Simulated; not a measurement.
**C₄H₆O: basis-set convergence**

How large a basis does C₄H₆O need? Two functionals are run in growing sets.

Method: one geometry, several basis sets; program: unnamed code, Gaussian basis.

The runs, in order: PBE0-D4/def2-SVP; ωB97M-V/def2-SVP; PBE0-D4/def2-QZVPP; ωB97M-V/def2-QZVPP; the functionals' def2-TZVPP values are taken from earlier runs.

## 1. The geometry

All runs share one geometry, relaxed beforehand with PBE0-D4 in a triple-zeta def2 set.

SMILES `C/C=C\C=O`, 11 atoms, charge 0, spin multiplicity 1.

Atoms are counted from 1 here; the program's logs count them from 0.

Bond lengths: C1–C2 1.487 Å, C1–H6 1.095 Å, C1–H7 1.088 Å, C1–H8 1.095 Å, C2–C3 1.337 Å, C2–H9 1.088 Å, C3–C4 1.461 Å, C3–H10 1.086 Å, C4–O5 1.208 Å, C4–H11 1.108 Å. Angles: C2–C1–H6 109.9°, C2–C1–H7 113.9°, C2–C1–H8 109.9°, H6–C1–H7 108.3°, H6–C1–H8 106.2°, H7–C1–H8 108.3°, C1–C2–C3 128.4°, C1–C2–H9 114.7°, C3–C2–H9 116.9°, C2–C3–C4 125.3°, C2–C3–H10 119.9°, C4–C3–H10 114.7°, C3–C4–O5 123.3°, C3–C4–H11 116.7°, O5–C4–H11 120.0°.

## 2. PBE0-D4 in def2-SVP

Input file in.yaml:

```yaml
crystal:
  periodic: [false, false, false]
  atoms:
    - {symbol: C, position_ang: [-1.019181, -0.502836, 0.949961]}
    - {symbol: C, position_ang: [0.335649, 0.096841, 0.823107]}
    - {symbol: C, position_ang: [0.990597, 0.440919, -0.290841]}
    - {symbol: C, position_ang: [0.481167, 0.288302, -1.652046]}
    - {symbol: O, position_ang: [1.106459, 0.611819, -2.633506]}
    - {symbol: H, position_ang: [-1.655778, 0.142163, 1.563826]}
    - {symbol: H, position_ang: [-1.518082, -0.669576, -0.002502]}
    - {symbol: H, position_ang: [-0.954585, -1.460090, 1.476901]}
    - {symbol: H, position_ang: [0.846361, 0.270499, 1.768477]}
    - {symbol: H, position_ang: [1.984349, 0.872872, -0.223520]}
    - {symbol: H, position_ang: [-0.531655, -0.148014, -1.759158]}
basis:
  gaussian: {orbitals: def2-SVP}
hamiltonian: {xc: pbe0, dispersion: d4}
output: {orbitals: {seedname: orbitals}}
```

The run is started by

```console
$ dft run in.yaml --threads 4 --pin off --events-out ev --progress --plain --max-ram 10444MiB
```

Further steps of the session: ωB97M-V in def2-SVP; PBE0-D4 in def2-QZVPP; ωB97M-V in def2-QZVPP.

**Question.** What will the summary of the whole plan be? Wanted: PBE0-D4: double and triple zeta above quadruple; ωB97M-V: double and triple zeta above quadruple.

As calculated:

| quantity | value |
| --- | --- |
| PBE0-D4: double and triple zeta above quadruple | 7.40, 0.35 eV |
| ωB97M-V: double and triple zeta above quadruple | 7.71, 0.33 eV |

For PBE0-D4 the step from double to triple zeta gains 7.05 eV and the next only 0.35 eV. Total energies overstate the basis error of differences, where much of it tends to cancel.

**Sources of the measured values.**

Crotonaldehyde carries a methyl group on a C=C bond conjugated with an aldehyde C=O, and rotation about the single bond between the two gives planar-framed s-trans and s-cis conformers, which have been distinguished in a supersonic molecular beam [1].

The s-trans form is the more stable, with s-cis higher in enthalpy by 706 cm⁻¹ [1]. This figure was derived from measured populations and a calculated entropy difference, the populations being taken as frozen from 298 K [1].

In the neutral ground state, infrared dip spectra recorded through VUV-MATI put the carbonyl CH stretch at 2724 cm⁻¹ for s-trans and 2745 cm⁻¹ for s-cis [1]. Both are members of Fermi pairs with the overtone of the carbonyl CH bend [1], so neither is an unperturbed fundamental. The methyl stretches differ less between the conformers: the symmetric one lies at 2931 cm⁻¹ in s-trans and 2928 cm⁻¹ in s-cis, the out-of-phase one at 2957 and 2953 cm⁻¹ [1]. A mixed out-of-phase methyl and α-CH stretch of s-trans appears at 3007 cm⁻¹ [1]. Anharmonicity places CH stretching fundamentals roughly 4–5% below their harmonic values.

The 0–0 bands for ionisation to the cation ground state lie at 78638 cm⁻¹ for s-trans and 78734 cm⁻¹ for s-cis, before correction to zero field [1]. The s-cis band was identified by its absence from the infrared hole-burn spectrum of s-trans [1]. A compiled adiabatic ionisation energy from photoelectron spectroscopy, 9.77 eV [2], is about 0.02 eV above the s-trans band and too coarse to test the splitting between conformers.

Sources

[1] "Identification of individual conformers in C4H6O isomers using conformer-specific vibrational spectroscopy" (2021, doi:10.1039/d1ra07397d)
[2] a printed reference work, on photoelectron ionization energies of small organic molecules

Wall times with 11 atoms in the input: PBE0-D4/def2-SVP single point, 0.75 s; PBE0-D4/def2-TZVPP single point, 1.7 s; wB97M-V/def2-SVP single point, 2.8 s; PBE0-D4/def2-QZVPP single point, 5.5 s; wB97M-V/def2-TZVPP single point, 7 s; wB97M-V/def2-QZVPP single point, 13 s. They ran on 4 threads of Arm Neoverse V2. Each time covers all that its run computed. The hosts were shared, so the times are rough. The program was a development build.
